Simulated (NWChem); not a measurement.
**SF2 (sulfur difluoride): levels of theory compared**

We compute a comparison of 4 runs (B3LYP/def2-TZVP, B3LYP/6-31G*, B3LYP/6-311G**, M06-2X/def2-TZVP) of SF2 (sulfur difluoride). 

The calculation is run with NWChem 7.3.0.

3 further runs of the same task are left out: 3 set aside as unsound or not needed.

**What is known from experiment.**

Sulfur difluoride (SF$_2$), free molecule

Sulfur difluoride is a bent triatomic molecule with a singlet ground state, $\tilde{X}\,^1A_1$ [5]. The data below refer to the gas, except for one set of vibrational frequencies measured in a matrix.

Microwave spectroscopy gives an S–F bond length of $1.5921$ Å and an F–S–F angle of $98.20^\circ$, as compiled in a reference work [2]. A second compilation lists $158.8$ pm and $98^\circ$ [1]. The two lengths differ by about $0.4$ pm, while the angles agree to the nearest degree.

The electric dipole moment is tabulated as $3.50 \times 10^{-30}$ C m [3] and as $1.05$ D [4], which are the same value to the precision quoted.

For the vibrational fundamentals of the ground state, a compilation of gas-phase spectroscopy gives $840$ cm$^{-1}$ for the symmetric stretch $\nu_1$, $357$ cm$^{-1}$ for the bend $\nu_2$ and $809$ cm$^{-1}$ for the antisymmetric stretch $\nu_3$ [7]. Later high-resolution work on the gas places $\nu_3$ a few wavenumbers higher. Compiled values for the matrix-isolated molecule are $825.4$, $357.5$ and $799.2$ cm$^{-1}$ in the same order [6]. The matrix values of the two stretches are thus lower by about $15$ and $10$ cm$^{-1}$, whereas the bend is almost unchanged. Anharmonicity puts the observed stretching fundamentals below the corresponding harmonic frequencies, by roughly $10$ cm$^{-1}$.

Three $5p$ Rydberg states have been observed by mass-selective (3+1) resonance-enhanced multiphoton ionization of $^{32}$SF$_2$, made by a pulsed discharge through SF$_6$ and argon in a molecular beam [5]. Their 0–0 band origins, given as three-photon energies above the vibrationless level of the ground state, are $71837$ cm$^{-1}$ for $\tilde{K}(5p_1)$, $72134$ cm$^{-1}$ for $\tilde{L}(5p_2)$ and $72336$ cm$^{-1}$ for $\tilde{M}(5p_3)$ [5]. These are energies between vibrational levels, and neither vertical excitation energies nor maxima of one-photon absorption. The symmetric S–F stretch, read from the band intervals of each progression, is $915$ cm$^{-1}$ in $\tilde{K}$, $912$ cm$^{-1}$ in $\tilde{L}$ and $926$ cm$^{-1}$ in $\tilde{M}$ [5]. These three frequencies describe the excited states and are to be compared with calculations on those states, not on the ground state.

Sources

[1] a printed reference work, on bonding and geometry of period 3 fluorides
[2] a printed reference work, on gas-phase molecular structures of inorganic molecules
[3] a printed reference work, on dipole and quadrupole moments of gas molecules
[4] a printed reference work, on electric dipole moments of small molecules
[5] "Observation of the 5p Rydberg states of sulfur difluoride radical by resonance-enhanced multiphoton ionization spectroscopy" (2008, arXiv:0808.1200)
[6] a printed reference work, on vibrational frequencies of triatomic metal halide molecules
[7] a printed reference work, on vibrational frequencies of triatomic metal halides

The runs below aren't set against these values.

## Step 1: The structure to begin with

SF2 has 3 atoms, charge 0, and is taken as a singlet. SMILES: `FSF`. Geometry: relaxed at PBE0-D4/def2-TZVP.

Bond lengths: F1–S2 1.590 Å, S2–F3 1.590 Å. Angles: F1–S2–F3 98.6°.

## Step 2: Energy and forces at B3LYP/def2-TZVP (run 1)

The input, run.py:

```python
from ase import Atoms
from ase.calculators.nwchem import NWChem

molecule = Atoms(['F', 'S', 'F'], positions=[
    [0.440140, 1.116450, 0.365400],
    [-0.601990, 0.126530, -0.315250],
    [0.161840, -1.242970, -0.050150],
])

calc = NWChem(
    label='job',
    theory='dft',
    memory='2200 mb',
    basis='def2-TZVP',
    basispar='spherical bse',
    dft={'xc': 'b3lyp', 'mult': '1', 'grid': 'fine', 'convergence': 'energy 1e-08', 'iterations': '100', 'mulliken': None, 'print': 'low'},
)
molecule.calc = calc

forces = molecule.get_forces()
e = molecule.get_potential_energy()
print(f"E = {e:.6f} eV")
print("forces (eV/A):")
for s, f in zip(molecule.symbols, forces):
    print(f"{s:2s} {f[0]:10.5f} {f[1]:10.5f} {f[2]:10.5f}")
```

Started as:

```sh
$ export ASE_NWCHEM_COMMAND="nwchem PREFIX.nwi > PREFIX.nwo"
$ python run.py
```

The log of the run:

```text
E = -16270.964996 eV
forces (eV/A):
F     0.30596    0.31614    0.20271
S    -0.52440    0.11030   -0.27465
F     0.21844   -0.42644    0.07194
```

The calculator wrote job.nwi:

```
title "job"

permanent_dir job

scratch_dir job

start job

geometry units angstrom nocenter noautosym noautoz
  F  4.4013999999999998e-01 1.1164499999999999e+00 3.6540000000000000e-01
  S  -6.0199000000000003e-01 1.2653000000000000e-01 -3.1524999999999997e-01
  F  1.6184000000000001e-01 -1.2429699999999999e+00 -5.0150000000000000e-02
end

memory 2200 mb

basis spherical bse noprint
   * library def2-TZVP
end

dft
  xc b3lyp
  mult 1
  grid fine
  convergence energy 1e-08
  iterations 100
  mulliken
  print low
end

task dft gradient
```

job.nwo, shortened:

```text
[...]
         Total DFT energy =     -597.946939629871
      One electron energy =    -1054.071753161505
           Coulomb energy =      389.169485344287
    Exchange-Corr. energy =      -46.645821088805
 Nuclear repulsion energy =      113.601149276151
[... 9 lines left out ...]
    Atom       Charge   Shell Charges
 -----------   ------   -------------------------------------------------------
[...]
                         DFT ENERGY GRADIENTS
    atom               coordinates                        gradient
                 x          y          z           x          y          z
   1 F       0.831744   2.109785   0.690506   -0.005950  -0.006148  -0.003942
   2 S      -1.137596   0.239107  -0.595736    0.010198  -0.002145   0.005341
   3 F       0.305833  -2.348873  -0.094770   -0.004248   0.008293  -0.001399
 Task  times  cpu:       12.7s     wall:       12.7s
 Total times  cpu:       12.7s     wall:       12.7s
```

It took 14 s on 1 thread of Intel Xeon Platinum 8488C (Sapphire Rapids), shared host; peak memory 0.13 GiB.

## Step 3: Energy and gradient at B3LYP/6-31G(d) (Cartesian functions) (run 2)

The input, f2s.nw:

```
start f2s
memory stack 880 mb heap 220 mb global 1100 mb

geometry noautosym nocenter noautoz
 F     0.440140    1.116450    0.365400
 S    -0.601990    0.126530   -0.315250
 F     0.161840   -1.242970   -0.050150
end

basis "ao basis" cartesian
 * library 6-31G*
end

dft
 xc b3lyp
 grid xfine
 convergence energy 1e-08
 maxiter 100
 mulliken
end

task dft gradient
```

Started as:

```sh
$ nwchem f2s.nw > f2s.out
```

The log of the run:

```text
[...]
          Wavefunction type:  closed shell.
          No. of atoms     :     3
          No. of electrons :    34
[...]
          Charge           :     0
          Spin multiplicity:     1
[...]
          AO basis - number of functions:    49
[...]
              XC Information
              --------------
                         B3LYP Method XC Potential
                     Hartree-Fock (Exact) Exchange  0.200
                        Slater Exchange Functional  0.800 local
                    Becke 1988 Exchange Functional  0.720 non-local
              Lee-Yang-Parr Correlation Functional  0.810
                  VWN I RPA Correlation Functional  0.190 local
[...]
 d= 0,ls=0.0,diis     1   -597.7252336664 -7.11D+02  2.69D-02  7.08D-01     0.6
[...]
 d= 0,ls=0.0,diis     8   -597.7965244815 -4.22D-10  2.50D-07  1.55D-10     3.7
         Total DFT energy =     -597.796524481509
      One electron energy =    -1054.063435519229
           Coulomb energy =      389.312712516168
    Exchange-Corr. energy =      -46.646950754600
 Nuclear repulsion energy =      113.601149276152
[...]
      Total Density - Mulliken Population Analysis
     ---------------------------------------------
    Atom       Charge   Shell Charges
 -----------   ------   -------------------------------------------------------
    1 F    9     9.32   1.99  0.96  3.29  0.95  2.05  0.07
    2 S   16    15.36   2.00  1.99  5.97  1.50  2.62  0.45  0.74  0.10
    3 F    9     9.32   1.99  0.96  3.29  0.95  2.05  0.07
[...]
  wavefunction    = closed shell
                         DFT ENERGY GRADIENTS
    atom               coordinates                        gradient
                 x          y          z           x          y          z
   1 F       0.831744   2.109785   0.690506   -0.014189  -0.016424  -0.009596
   2 S      -1.137596   0.239107  -0.595736    0.023912  -0.005028   0.012522
   3 F       0.305833  -2.348873  -0.094770   -0.009723   0.021452  -0.002926
[...]
```

Wall time 5.4 s (1 thread of Intel Xeon Platinum 8488C (Sapphire Rapids), shared host); peak memory 0.12 GiB.

Run 3 isn't shown in full; the table further down has it.

## Step 4: Energy and gradient at M06-2X/def2-TZVP (run 4)

The input, f2s.nw:

```
start f2s
memory stack 880 mb heap 220 mb global 1100 mb

geometry units angstroms noautosym nocenter noautoz
  F        0.440140       1.116450       0.365400
  S       -0.601990       0.126530      -0.315250
  F        0.161840      -1.242970      -0.050150
end

basis spherical bse
  * library def2-TZVP
end

dft
  xc m06-2x
  grid fine
  convergence energy 1e-08
  iterations 100
  mulliken
end

task dft gradient
```

Started as:

```sh
$ nwchem f2s.nw > f2s.out
```

The log of the run:

```text
[...]
          Wavefunction type:  closed shell.
          No. of atoms     :     3
          No. of electrons :    34
[...]
          Charge           :     0
          Spin multiplicity:     1
[...]
          AO basis - number of functions:    99
[...]
              XC Information
              --------------
                       M06-2X Method XC Functional
                     Hartree-Fock (Exact) Exchange  0.540
                        M06-2X Exchange Functional  1.000
                      M06-2X Correlation Potential  1.000
[...]
 d= 0,ls=0.0,diis     1   -597.7694338157 -7.11D+02  7.86D-03  9.82D-01     1.5
[...]
 d= 0,ls=0.0,diis     8   -597.8416338713 -2.63D-09  3.32D-07  2.39D-09     9.9
         Total DFT energy =     -597.841633871310
      One electron energy =    -1053.932398760497
           Coulomb energy =      389.036690018132
    Exchange-Corr. energy =      -46.547074405097
 Nuclear repulsion energy =      113.601149276152
[...]
      Total Density - Mulliken Population Analysis
     ---------------------------------------------
    Atom       Charge   Shell Charges
 -----------   ------   -------------------------------------------------------
    1 F    9     9.21   0.77  1.20  0.62  0.97  0.36  2.25  2.15  0.88  0.00  0.01  0.00
    2 S   16    15.57   2.01  0.47  1.49  1.16  0.80  4.19  1.67  0.87  1.91  0.65  0.10  0.20  0.06
    3 F    9     9.21   0.77  1.20  0.62  0.97  0.36  2.25  2.15  0.88  0.00  0.01  0.00
[...]
  wavefunction    = closed shell
                         DFT ENERGY GRADIENTS
    atom               coordinates                        gradient
                 x          y          z           x          y          z
   1 F       0.831744   2.109785   0.690506    0.001080   0.003003   0.000926
   2 S      -1.137596   0.239107  -0.595736   -0.001415   0.000295  -0.000741
   3 F       0.305833  -2.348873  -0.094770    0.000335  -0.003298  -0.000185
[...]
```

Wall time 15 s (1 thread of Intel Xeon Platinum 8488C (Sapphire Rapids), shared host); peak memory 0.13 GiB.

## Step 5: The series

```
run                               level  Cartesian functions  integration grid  energy (Eh)  largest force (eV/Å)  wall time
  1                     B3LYP/def2-TZVP                   no              fine  -597.946940                 0.602       14 s
  2  B3LYP/6-31G* (Cartesian functions)                  yes             xfine  -597.796524                 1.412      5.4 s
  3                      B3LYP/6-311G**                   no             xfine  -597.882845                 1.635      5.7 s
  4                    M06-2X/def2-TZVP                   no              fine  -597.841634                 0.171       15 s
```

## Step 6: Results

| quantity | value |
| --- | --- |
| run 4: total energy | -597.84163 Eh |
| run 4: dipole moment | 1.22 D |
| run 4: HOMO energy | -8.61 eV |
| run 4: LUMO energy | -0.59 eV |
| run 4: HOMO–LUMO gap | 8.01 eV |
| run 4: largest force on an atom | 0.171 eV/Å |

What this shows: Over runs 2, 3, 4 the dipole moment (its size) runs from 1.14 D (B3LYP/6-31G*) to 1.46 D (B3LYP/6-311G**). Over runs 2, 3, 4 the HOMO–LUMO gap runs from 5.04 eV (B3LYP/6-311G**) to 8.01 eV (M06-2X/def2-TZVP). The two ends differ in method and basis. Totals of different functionals can't be ranked against each other. All runs together took 40 s, the longest 15 s.
